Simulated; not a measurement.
# Ga2O3: properties of a relaxed candidate, part 3 of 4

The task, for Ga2O3: compute bands, density of states and charges, tighten the relaxation and compute its phonons.

DFT PBE, scalar-relativistic, plane waves, PAW. Earlier steps stand in the parts before.

## 4. Tight relaxation for the response runs, on the response runs' mesh and smearing

The input, input.yaml:

```yaml
crystal:
  lattice:
    - [2.5286557284, 1.4599200655, 4.541694102]
    - [-2.5286557284, 1.4599200655, 4.541694102]
    - [0.0, -2.919840131, 4.541694102]
  atoms:
    - { symbol: Ga, position: [0.3557656956, 0.3557656956, 0.3557656956] }
    - { symbol: Ga, position: [0.1442343044, 0.1442343044, 0.1442343044] }
    - { symbol: Ga, position: [0.6442343044, 0.6442343044, 0.6442343044] }
    - { symbol: Ga, position: [0.8557656956, 0.8557656956, 0.8557656956] }
    - { symbol: O, position: [0.5531629561, 0.9468370439, 0.25] }
    - { symbol: O, position: [0.25, 0.5531629561, 0.9468370439] }
    - { symbol: O, position: [0.9468370439, 0.25, 0.5531629561] }
    - { symbol: O, position: [0.4468370439, 0.0531629561, 0.75] }
    - { symbol: O, position: [0.75, 0.4468370439, 0.0531629561] }
    - { symbol: O, position: [0.0531629561, 0.75, 0.4468370439] }
basis:
  ecutwfc: 420
kpoints:
  mp_grid: { grid: [6, 6, 6] }
hamiltonian:
  xc: pbe
scf:
  occupations: { method: fixed }
output:
  forces: true
  stress: true
  eigenvalues: true
relax:
  adjacent_minimum: "off"
  f_tol: 0.001
  max_steps: 60
  cell: { stress_tol: 0.01 }
```

Launch:

```bash
> dft run input.yaml --threads 1 --pin off --max-ram 2560MiB --backend cpu --events-out ev --progress --plain --runs-dir out
```

The log of the run:

```text
Warning: RAYON_NUM_THREADS=1 ignored (pool sized by the plan → 1); use --threads N
Engine: dft, x86_64-unknown-linux-gnu
Pseudopotentials: kind: paw
Pseudopotential: Ga, paw, valence charge 13, recommended cutoff 420 eV (normal), Ga.paw
Pseudopotential: O, paw, valence charge 6, recommended cutoff 420 eV (normal), O.paw
Functional definition: PBE
  parameter kappa = 0.804
  parameter beta = 0.06672455060314922
  exchange = pbe_x(kappa = kappa, mu = beta*pi^2/3)
  correlation = pbe_c(beta = beta)
Crystal: 10 atoms, lattice volume = 100.598 Å³
Basis set: ecut = 420 eV, 1929 PW (Γ), exchange–correlation on 80×80×80 points (8 copies of the dense FFT grid, shifted against one another)
Bands: 54, of which v1, the nominal top of the filled ones, is band 44 counted from 1 (43 counted from 0)
Symmetry: 12 space group operations
Space group: R-3c (ITA 167), of the structure as read, at distance tolerance 4.7e-5 Å
k-points: 32 of 216
Non-local potential: Ga, projectors of the file, l = 0: 2, l = 1: 2, l = 2: 3, l = 3: 1
Non-local potential: O, projectors of the file, l = 0: 2, l = 1: 2, l = 2: 1
PAW form: soft (Blöchl's): semilocal exchange-correlation on the pseudo side does not see the compensation charge
PAW one-centre angular grid: Ga, 590 points (default); XC on 64 Gauss nodes
PAW one-centre angular grid: O, 110 points (default); XC on 64 Gauss nodes
Initial density: superposition of atomic densities (neutral atoms: chi_scale 0, normalization atom), corrected by the library's trained network
Initial wavefunctions: pseudopotential atomic-orbital guess
Functional: x = pbe(κ = 0.804, μ = 0.2195149727645171), c = pbe(β = 0.06672455060314922)
SCF iter   1: F=—  HF=-18539.813408 eV  |F-HF|=—  |Δ(HF+E_count)|=         —  Δρ=1.06e-3  dr2=2.77e-4  ethr=1.77e-3  ⟨swp⟩=5.0  Hψ=5354  notcnv=0  defer=250
preconditioner: auto → Resta (q_TF=auto, 2.668 Å⁻¹)  ε∞=4.8  [insulator: Δε(μ)=2.398 eV  Ē_g=17.821 eV  n_scr=26 (ndim 8)  ℏωp=34.7 eV  f_vac=0.018  ε∞_Penn≈4.8]
SCF iter   2: F=—  HF=-18539.813728 eV  |F-HF|=—  |Δ(HF+E_count)|=   3.21e-4  Δρ=5.79e-4  dr2=7.62e-5  ethr=3.15e-7  ⟨swp⟩=2.7  Hψ=3807  notcnv=0  defer=256
SCF iter   3: F=—  HF=-18539.814160 eV  |F-HF|=—  |Δ(HF+E_count)|=   4.31e-4  Δρ=1.78e-4  dr2=1.48e-5  ethr=8.65e-8  ⟨swp⟩=2.0  Hψ=2990  notcnv=0  defer=231
SCF iter   4: F=—  HF=-18539.814167 eV  |F-HF|=—  |Δ(HF+E_count)|=   7.58e-6  Δρ=4.57e-5  dr2=1.04e-6  ethr=1.68e-8  ⟨swp⟩=2.0  Hψ=2797  notcnv=0  defer=251
SCF iter   5: F=—  HF=-18539.814170 eV  |F-HF|=—  |Δ(HF+E_count)|=   2.81e-6  Δρ=1.31e-5  dr2=1.14e-7  ethr=1.18e-9  ⟨swp⟩=2.0  Hψ=2988  notcnv=0  defer=252
SCF iter   6: F=-18539.814170 eV  HF=-18539.814170 eV  |F-HF|=5.82e-11  |Δ(HF+E_count)|=   3.14e-7  Δρ=6.27e-6  dr2=3.12e-8  ethr=1.14e-10  ⟨swp⟩=11.2  Hψ=8630  notcnv=0
SCF 1 converged in 6 iterations: F = -18539.814170 eV  dr2 = 3.12e-8
relax step   1: F+E_penalty+E_count = -18539.81417032 eV  Δ(F+E_penalty+E_count) = +0.000e0 eV  max|allowed force component| = 9.542e-3 eV/Å  Δτ_max = 0.0000 Å  P = +0.011 GPa  Ω = 100.598 Å³  (6 SCF iters, dr2 threshold 1.00e-7 eV, accepted)
Initial density: handed on by an earlier stage of this run
Initial wavefunctions: those handed on with the density
iter 1 solved again at ethr=1.03e-8 eV; its pass at ethr=3.10e-3 eV (dr2=9.05e-6 eV) is discarded
SCF iter   1: F=—  HF=-18539.814193 eV  |F-HF|=—  |Δ(HF+E_count)|=         —  Δρ=1.68e-4  dr2=9.11e-6  ethr=1.03e-8  ⟨swp⟩=2.6  Hψ=5739  notcnv=0  defer=145
preconditioner: auto → Resta (q_TF=auto, 2.668 Å⁻¹)  ε∞=4.8  [insulator: Δε(μ)=2.401 eV  Ē_g=17.815 eV  n_scr=26 (ndim 8)  ℏωp=34.7 eV  f_vac=0.018  ε∞_Penn≈4.8]
SCF iter   2: F=—  HF=-18539.814185 eV  |F-HF|=—  |Δ(HF+E_count)|=   8.44e-6  Δρ=8.12e-5  dr2=2.04e-6  ethr=1.03e-8  ⟨swp⟩=2.1  Hψ=2232  notcnv=0  defer=145
SCF iter   3: F=—  HF=-18539.814184 eV  |F-HF|=—  |Δ(HF+E_count)|=   8.12e-7  Δρ=5.15e-6  dr2=3.46e-8  ethr=2.32e-9  ⟨swp⟩=2.0  Hψ=2250  notcnv=0  defer=145
SCF iter   4: F=—  HF=-18539.814184 eV  |F-HF|=—  |Δ(HF+E_count)|=   4.71e-8  Δρ=4.81e-6  dr2=1.92e-8  ethr=6.47e-12  ⟨swp⟩=8.1  Hψ=8591  notcnv=0
SCF iter   5: F=-18539.814184 eV  HF=-18539.814184 eV  |F-HF|=6.73e-10  |Δ(HF+E_count)|=   1.06e-8  Δρ=9.39e-7  dr2=1.45e-9  ethr=6.47e-12  ⟨swp⟩=3.0  Hψ=6951  notcnv=0
SCF 2 converged in 5 iterations: F = -18539.814184 eV  dr2 = 1.45e-9
relax step   2: F+E_penalty+E_count = -18539.81418373 eV  Δ(F+E_penalty+E_count) = -1.341e-5 eV  max|allowed force component| = 5.892e-3 eV/Å  Δτ_max = 0.0005 Å  P = +0.009 GPa  Ω = 100.598 Å³  energy of the carried Pulay correction = +6.751e-7 eV  (5 SCF iters, dr2 threshold 5.69e-9 eV, accepted)
Crystal: 10 atoms, lattice volume = 100.606 Å³
iter 1 solved again at ethr=1.52e-8 eV; its pass at ethr=3.10e-3 eV (dr2=1.33e-5 eV) is discarded
SCF iter   1: F=—  HF=-18539.814154 eV  |F-HF|=—  |Δ(HF+E_count)|=         —  Δρ=1.83e-4  dr2=1.34e-5  ethr=1.52e-8  ⟨swp⟩=1.0  Hψ=4928  notcnv=0  defer=143
preconditioner: auto → Resta (q_TF=auto, 2.668 Å⁻¹)  ε∞=4.8  [insulator: Δε(μ)=2.400 eV  Ē_g=17.813 eV  n_scr=26 (ndim 8)  ℏωp=34.7 eV  f_vac=0.018  ε∞_Penn≈4.8]
SCF iter   2: F=—  HF=-18539.814154 eV  |F-HF|=—  |Δ(HF+E_count)|=   6.06e-7  Δρ=8.60e-5  dr2=2.91e-6  ethr=1.52e-8  ⟨swp⟩=2.1  Hψ=2353  notcnv=0  defer=143
SCF iter   3: F=—  HF=-18539.814146 eV  |F-HF|=—  |Δ(HF+E_count)|=   8.06e-6  Δρ=5.46e-6  dr2=1.82e-8  ethr=3.30e-9  ⟨swp⟩=2.0  Hψ=2478  notcnv=0  defer=143
SCF iter   4: F=—  HF=-18539.814146 eV  |F-HF|=—  |Δ(HF+E_count)|=   6.37e-8  Δρ=3.87e-6  dr2=7.42e-9  ethr=2.47e-12  ⟨swp⟩=7.9  Hψ=9113  notcnv=0
SCF iter   5: F=-18539.814146 eV  HF=-18539.814146 eV  |F-HF|=1.56e-10  |Δ(HF+E_count)|=   1.00e-8  Δρ=1.07e-6  dr2=8.49e-10  ethr=2.47e-12  ⟨swp⟩=3.0  Hψ=7093  notcnv=0
SCF 3 converged in 5 iterations: F = -18539.814146 eV  dr2 = 8.49e-10
relax step   3: F+E_penalty+E_count = -18539.81414563 eV  Δ(F+E_penalty+E_count) = +3.810e-5 eV  max|allowed force component| = 4.838e-4 eV/Å  Δτ_max = 0.0006 Å  P = -0.010 GPa  Ω = 100.606 Å³  energy of the carried Pulay correction = -4.448e-5 eV  (5 SCF iters, dr2 threshold 2.17e-9 eV, accepted)
Initial wavefunctions: pseudopotential atomic-orbital guess (no wavefunctions were taken with the density)
iter 1 solved again at ethr=1.50e-8 eV; its pass at ethr=3.10e-3 eV (dr2=1.32e-5 eV) is discarded
SCF iter   1: F=—  HF=-18539.814176 eV  |F-HF|=—  |Δ(HF+E_count)|=         —  Δρ=1.71e-6  dr2=1.29e-9  ethr=1.50e-8  ⟨swp⟩=4.0  Hψ=10240  notcnv=0  defer=256
preconditioner: auto → Resta (q_TF=auto, 2.668 Å⁻¹)  ε∞=4.8  [insulator: Δε(μ)=2.400 eV  Ē_g=17.821 eV  n_scr=26 (ndim 8)  ℏωp=34.7 eV  f_vac=0.018  ε∞_Penn≈4.8]
SCF iter   2: F=—  HF=-18539.814172 eV  |F-HF|=—  |Δ(HF+E_count)|=   4.13e-6  Δρ=8.25e-7  dr2=2.90e-10  ethr=1.47e-12  ⟨swp⟩=3.0  Hψ=3736  notcnv=0  defer=191
SCF iter   3: F=—  HF=-18539.814172 eV  |F-HF|=—  |Δ(HF+E_count)|=  3.06e-10  Δρ=4.34e-7  dr2=1.01e-10  ethr=1.00e-12  ⟨swp⟩=1.0  Hψ=1581  notcnv=0  defer=191
SCF iter   4: F=—  HF=-18539.814172 eV  |F-HF|=—  |Δ(HF+E_count)|=  1.53e-10  Δρ=8.78e-8  dr2=5.98e-12  ethr=1.00e-12  ⟨swp⟩=1.1  Hψ=1583  notcnv=0  defer=191
SCF iter   5: F=-18539.814172 eV  HF=-18539.814172 eV  |F-HF|=3.64e-12  |Δ(HF+E_count)|=  7.28e-12  Δρ=4.91e-8  dr2=1.32e-12  ethr=1.00e-12  ⟨swp⟩=12.2  Hψ=9843  notcnv=0
SCF 4 converged in 5 iterations: F = -18539.814172 eV  dr2 = 1.32e-12
relax step   4: F+E_penalty+E_count = -18539.81417202 eV  Δ(F+E_penalty+E_count) = -2.639e-5 eV  max|allowed force component| = 4.902e-4 eV/Å  Δτ_max = 0.0000 Å  P = -0.009 GPa  Ω = 100.606 Å³  stress off target by 1.49e-2 GPa  SCF on the basis re-selected at this cell (its energy is not comparable with the rows above)  (5 SCF iters)
basis re-selected at this cell: Δ(F+E_penalty+E_count) = -2.639e-5 eV, ΔP = +0.001 GPa vs the last step (what re-selecting the basis moved, of the pressure what is left beyond the Pulay correction that the steps carried, after the strain that the cell walked since its last selection, with what the two solves' SCF thresholds leave and, on support functions, any second-order correction that the steps lacked; it is no measure of the basis error at this ecutwfc). This SCF's stress stands 1.49e-2 GPa from its target on what of the cell is left free (relax.cell.stress_tol is 1.00e-2 GPa) and its largest allowed force component is 4.90e-4 eV/Å (relax.f_tol is 1.00e-3 eV/Å): not within both, so this SCF does not close the relaxation
Crystal: 10 atoms, lattice volume = 100.597 Å³
iter 1 solved again at ethr=2.66e-10 eV; its pass at ethr=3.10e-3 eV (dr2=2.34e-7 eV) is discarded
SCF iter   1: F=—  HF=-18539.814227 eV  |F-HF|=—  |Δ(HF+E_count)|=         —  Δρ=1.75e-5  dr2=2.14e-7  ethr=2.66e-10  ⟨swp⟩=2.0  Hψ=6149  notcnv=0
preconditioner: auto → Resta (q_TF=auto, 2.668 Å⁻¹)  ε∞=4.8  [insulator: Δε(μ)=2.401 eV  Ē_g=17.814 eV  n_scr=26 (ndim 8)  ℏωp=34.7 eV  f_vac=0.018  ε∞_Penn≈4.8]
SCF iter   2: F=—  HF=-18539.814222 eV  |F-HF|=—  |Δ(HF+E_count)|=   4.68e-6  Δρ=6.09e-6  dr2=2.76e-8  ethr=2.43e-10  ⟨swp⟩=2.2  Hψ=2916  notcnv=0
SCF iter   3: F=—  HF=-18539.814222 eV  |F-HF|=—  |Δ(HF+E_count)|=   2.71e-9  Δρ=2.83e-6  dr2=8.22e-9  ethr=3.13e-11  ⟨swp⟩=1.0  Hψ=1585  notcnv=0
SCF iter   4: F=-18539.814222 eV  HF=-18539.814222 eV  |F-HF|=1.06e-10  |Δ(HF+E_count)|=  1.09e-10  Δρ=7.00e-7  dr2=3.90e-10  ethr=1.00e-12  ⟨swp⟩=4.6  Hψ=8598  notcnv=0
SCF 5 converged in 4 iterations: F = -18539.814222 eV  dr2 = 3.90e-10
relax step   5: F+E_penalty+E_count = -18539.81422190 eV  Δ(F+E_penalty+E_count) = -4.987e-5 eV  max|allowed force component| = 2.308e-4 eV/Å  Δτ_max = 0.0000 Å  P = +0.010 GPa  Ω = 100.597 Å³  energy of the carried Pulay correction = +4.980e-5 eV  (4 SCF iters, dr2 threshold 5.56e-10 eV, accepted)
Crystal: 10 atoms, lattice volume = 100.602 Å³
iter 1 solved again at ethr=8.43e-11 eV; its pass at ethr=3.10e-3 eV (dr2=7.42e-8 eV) is discarded
SCF iter   1: F=—  HF=-18539.814201 eV  |F-HF|=—  |Δ(HF+E_count)|=         —  Δρ=1.16e-5  dr2=7.55e-8  ethr=8.43e-11  ⟨swp⟩=2.0  Hψ=6149  notcnv=0
preconditioner: auto → Resta (q_TF=auto, 2.668 Å⁻¹)  ε∞=4.8  [insulator: Δε(μ)=2.400 eV  Ē_g=17.814 eV  n_scr=26 (ndim 8)  ℏωp=34.7 eV  f_vac=0.018  ε∞_Penn≈4.8]
SCF iter   2: F=—  HF=-18539.814196 eV  |F-HF|=—  |Δ(HF+E_count)|=   4.65e-6  Δρ=4.27e-6  dr2=8.43e-9  ethr=8.43e-11  ⟨swp⟩=2.5  Hψ=2928  notcnv=0
SCF iter   3: F=—  HF=-18539.814196 eV  |F-HF|=—  |Δ(HF+E_count)|=   1.03e-9  Δρ=1.53e-6  dr2=1.55e-9  ethr=9.58e-12  ⟨swp⟩=2.2  Hψ=2224  notcnv=0
SCF iter   4: F=-18539.814196 eV  HF=-18539.814196 eV  |F-HF|=2.91e-11  |Δ(HF+E_count)|=  2.91e-10  Δρ=3.73e-7  dr2=1.44e-10  ethr=1.00e-12  ⟨swp⟩=5.0  Hψ=6925  notcnv=0
SCF 6 converged in 4 iterations: F = -18539.814196 eV  dr2 = 1.44e-10
relax step   6: F+E_penalty+E_count = -18539.81419626 eV  Δ(F+E_penalty+E_count) = +2.564e-5 eV  max|allowed force component| = 4.633e-5 eV/Å  Δτ_max = 0.0000 Å  P = -0.000 GPa  Ω = 100.602 Å³  energy of the carried Pulay correction = +2.399e-5 eV  (4 SCF iters, dr2 threshold 3.63e-10 eV, accepted)
iter 1 solved again at ethr=1.46e-8 eV; its pass at ethr=3.10e-3 eV (dr2=1.28e-5 eV) is discarded
SCF iter   1: F=—  HF=-18539.814182 eV  |F-HF|=—  |Δ(HF+E_count)|=         —  Δρ=6.31e-7  dr2=3.15e-10  ethr=1.46e-8  ⟨swp⟩=4.0  Hψ=10243  notcnv=0  defer=256
eigensolver tolerance schedule: the retry pair's looser diagonalisation over-reported the residual by 40729.36 of it (diagonalisation noise at 0.24 of the residual, at the tolerance the schedule requests for it); recorded, not acted on — ethr = c·dr2/N_el stays at c = 1.0e-1
SCF iter   2: F=—  HF=-18539.814180 eV  |F-HF|=—  |Δ(HF+E_count)|=   1.34e-6  Δρ=3.29e-7  dr2=5.63e-11  ethr=1.00e-12  ⟨swp⟩=3.0  Hψ=3932  notcnv=0  defer=191
SCF iter   3: F=—  HF=-18539.814180 eV  |F-HF|=—  |Δ(HF+E_count)|=  7.64e-11  Δρ=1.28e-7  dr2=1.46e-11  ethr=1.00e-12  ⟨swp⟩=1.0  Hψ=1581  notcnv=0  defer=191
SCF iter   4: F=-18539.814180 eV  HF=-18539.814180 eV  |F-HF|=3.64e-12  |Δ(HF+E_count)|=  1.82e-11  Δρ=5.55e-8  dr2=3.20e-12  ethr=1.00e-12  ⟨swp⟩=12.2  Hψ=9820  notcnv=0
SCF 7 converged in 4 iterations: F = -18539.814180 eV  dr2 = 3.20e-12
relax step   7: F+E_penalty+E_count = -18539.81418034 eV  Δ(F+E_penalty+E_count) = +1.592e-5 eV  max|allowed force component| = 3.517e-5 eV/Å  Δτ_max = 0.0000 Å  P = -0.000 GPa  Ω = 100.602 Å³  stress off target by 3.91e-4 GPa  SCF on the basis re-selected at this cell (its energy is not comparable with the rows above)  (4 SCF iters)
basis re-selected at this cell: Δ(F+E_penalty+E_count) = +1.592e-5 eV, ΔP = -0.000 GPa vs the last step (what re-selecting the basis moved, of the pressure what is left beyond the Pulay correction that the steps carried, after the strain that the cell walked since its last selection, with what the two solves' SCF thresholds leave and, on support functions, any second-order correction that the steps lacked; it is no measure of the basis error at this ecutwfc). This SCF's stress stands 3.91e-4 GPa from its target on what of the cell is left free (relax.cell.stress_tol is 1.00e-2 GPa) and its largest allowed force component is 3.52e-5 eV/Å (relax.f_tol is 1.00e-3 eV/Å): within both
SCF converged after 4 iterations
Free energy (F): -18539.814180 eV
Harris-Foulkes:  -18539.814180 eV  (|F-HF|=3.64e-12)
Internal energy: -18539.814180 eV  (E = F + TS)
E sigma→0 (E₀):  -18539.814180 eV
Fermi energy:    8.595448 eV
--- Per-component energies (eV) ---
  E_band       = -38.948198
  E_kinetic    = 1517.056808
  E_local      = -8663.978122  (includes V_loc(G=0)·N_el)
  E_nonlocal   = 2022.685680
  E_hartree    = 3902.392036
  E_xc         = -711.182152
  E_vxc        = -788.843334  (∫ρ·V_xc dr)
  E_paw        = -8946.011683  (= ΣΔE_a)
  E_vpaw       = -1930.667611  (= ΣTr[D̂ρ^β])
  E_aug_tail   = 0.014256  (compensation charges beyond the density's cutoff)
  E_ewald      = -7660.791004
  E_smearing   = -0.000000  (= −TS)
  E_closure    = 0.000000  (closes the sum)
  Σ components = -18539.814180   (vs F -18539.814180, Δ=0.00e0)
--- Forces (eV/Å), atoms counted from 1 ---
  atom   1  Ga     0.00000000    -0.00000000     0.00003517
  atom   2  Ga     0.00000000    -0.00000000    -0.00003517
  atom   3  Ga    -0.00000000     0.00000000    -0.00003517
  atom   4  Ga    -0.00000000     0.00000000     0.00003517
  atom   5  O      0.00001423     0.00000000     0.00000000
  atom   6  O     -0.00000711     0.00001232    -0.00000000
  atom   7  O     -0.00000711    -0.00001232     0.00000000
  atom   8  O     -0.00001423    -0.00000000    -0.00000000
  atom   9  O      0.00000711    -0.00001232     0.00000000
  atom  10  O      0.00000711     0.00001232    -0.00000000
  max |Σ_I F_I| component: 1.97e-17 eV/Å
--- Stress (GPa, compression-positive) ---
       -0.000391      -0.000000      -0.000000
       -0.000000      -0.000391       0.000000
       -0.000000       0.000000      -0.000332
  P = ⅓ Tr σ = -0.0004 GPa (-0.004 kbar)
--- Band table (eV; the first three rows and the last of 32) ---
  k-point 0: bands = ["-10.0748", "-8.2354", "-8.2354", "-8.2000", "-8.1850", "-8.1850", "-4.1455", "-4.1455", "-4.0661", "-4.0661", "-4.0050", "-3.9701", "-3.9320", "-3.9320", "-3.9021", "-3.9021", "-3.8591", "-3.8591", "-3.7903", "-3.7899", "-3.7899", "-3.7889", "-3.5618", "-3.5618", "-3.0062", "-3.0062", "1.5893", "2.2716", "3.5549", "3.5549", "4.5428", "4.7390", "5.1716", "5.1716", "5.4733", "7.6007", "7.6007", "8.0832", "8.0832", "8.2781", "8.2781", "8.2855", "8.3632", "8.3632", "10.9958", "14.9131", "15.1658", "17.1114", "18.4503", "18.4575", "18.4575", "19.3033", "19.4992", "19.4992"]
  k-point 1: bands = ["-9.9573", "-8.3484", "-8.2458", "-8.2401", "-8.1965", "-8.1723", "-4.1306", "-4.1301", "-4.0622", "-4.0588", "-4.0048", "-3.9731", "-3.9268", "-3.9264", "-3.9112", "-3.9055", "-3.8690", "-3.8624", "-3.8044", "-3.7935", "-3.7882", "-3.7335", "-3.5937", "-3.5584", "-3.1084", "-3.0397", "1.7461", "2.2367", "3.1574", "4.0328", "4.2233", "4.9895", "5.3499", "5.7669", "6.0432", "6.8519", "7.4964", "7.6210", "7.8435", "8.0605", "8.0750", "8.1565", "8.4228", "8.5243", "11.8668", "14.8194", "15.4749", "16.7625", "17.5401", "18.2726", "19.1265", "19.2193", "19.9458", "20.0963"]
  k-point 2: bands = ["-9.6291", "-8.6932", "-8.2754", "-8.2628", "-8.2064", "-8.1865", "-4.1064", "-4.0884", "-4.0483", "-4.0404", "-4.0022", "-3.9804", "-3.9430", "-3.9371", "-3.9124", "-3.9085", "-3.8764", "-3.8609", "-3.8260", "-3.7949", "-3.7855", "-3.6877", "-3.5833", "-3.5346", "-3.2982", "-3.1575", "2.0605", "2.5360", "2.6372", "4.0984", "4.7714", "5.4033", "5.4526", "6.1469", "6.5373", "6.6852", "6.9578", "7.0431", "7.6242", "7.6469", "7.9039", "7.9801", "8.4124", "8.5377", "13.3384", "14.7093", "15.3556", "15.9623", "17.5657", "17.9207", "19.0775", "19.7124", "19.9361", "20.2028"]
  k-point 31: bands = ["-9.2483", "-9.2483", "-8.2125", "-8.2125", "-8.2125", "-8.2125", "-4.0717", "-4.0717", "-4.0717", "-4.0717", "-4.0555", "-4.0555", "-3.9434", "-3.9434", "-3.9434", "-3.9434", "-3.8032", "-3.8032", "-3.8032", "-3.8032", "-3.7359", "-3.7359", "-3.3619", "-3.3619", "-3.3619", "-3.3619", "2.5700", "2.5700", "4.2909", "4.2909", "4.8360", "4.8360", "4.8360", "4.8360", "6.2178", "6.2178", "7.1814", "7.1814", "7.1814", "7.1814", "8.3035", "8.3035", "8.3035", "8.3035", "14.0780", "14.0780", "16.0851", "16.0851", "17.7949", "17.7949", "19.8378", "19.8378", "19.8378", "19.8378"]
--- Relaxed structure (5 steps of the walk, 5 accepted, 2 SCFs on fresh bases) ---
  F+E_penalty+E_count = -18539.81418034 eV   max|allowed force component| = 3.517e-5 eV/Å   (the final SCF, on the basis selected at the relaxed cell)
  cell:  # Å, volume = 100.6016 Å³
    - [2.5288764691689147, 1.4600475102219834, 4.5410773794941095]
    - [-2.5288764691689147, 1.4600475102219834, 4.5410773794941095]
    - [-7.808915280430302e-35, -2.920095020443967, 4.5410773794941095]
  atoms:
    - { symbol: Ga, position: [0.35584269010735825, 0.35584269010735825, 0.35584269010735825] }
    - { symbol: Ga, position: [0.14415730989264175, 0.14415730989264175, 0.14415730989264175] }
    - { symbol: Ga, position: [0.6441573098926416, 0.6441573098926416, 0.6441573098926416] }
    - { symbol: Ga, position: [0.855842690107358, 0.855842690107358, 0.855842690107358] }
    - { symbol: O, position: [0.5531291591228928, 0.9468708408771069, 0.25000000000000006] }
    - { symbol: O, position: [0.24999999999999994, 0.553129159122893, 0.9468708408771069] }
    - { symbol: O, position: [0.9468708408771069, 0.24999999999999994, 0.5531291591228928] }
    - { symbol: O, position: [0.44687084087710705, 0.0531291591228929, 0.7499999999999998] }
    - { symbol: O, position: [0.75, 0.44687084087710693, 0.05312915912289301] }
    - { symbol: O, position: [0.053129159122892844, 0.7499999999999999, 0.446870840877107] }
```

Run time: 64 s. Hardware: 1 thread of Intel Xeon Platinum 8259CL at 2.50GHz (Skylake/Cascade Lake), shared host; peak memory 0.51 GiB.

Step by step:

```
step  energy from step 1 (eV/cell)  largest force component (eV/Å)  pressure (GPa)  volume (Å³)
   1                        0.0000                          0.0095            0.01       100.60
   2                        0.0000                          0.0059            0.01       100.60
   3                        0.0000                          0.0005           -0.01       100.61
   4                        0.0000                          0.0005           -0.01       100.61
   5                       -0.0001                          0.0002            0.01       100.60
   6                        0.0000                          0.0000            0.00       100.60
   7                        0.0000                          0.0000            0.00       100.60
```

Step 1 is the start. Steps 4, 7 each repeat the geometry before them on a plane-wave basis chosen anew, so the energy can jump there without any move.

Lengths and angles in the start's conventional setting:

|  | before | after | change |
| --- | --- | --- | --- |
| a (Å) | 5.057 | 5.058 | 0.0 % |
| b (Å) | 5.057 | 5.058 | 0.0 % |
| c (Å) | 13.625 | 13.623 | 0.0 % |
| volume (Å³/atom) | 10.06 | 10.06 | 0.0 % |
| shortest distance (Å) | 1.952 | 1.952 | 0.0 % |
| space group (0.01 Å) | R-3c | R-3c | same |

Forces and stress were held to the start's 12 operations: a distortion of lower symmetry was not tested.

(Part 3 of 4 ends here.)
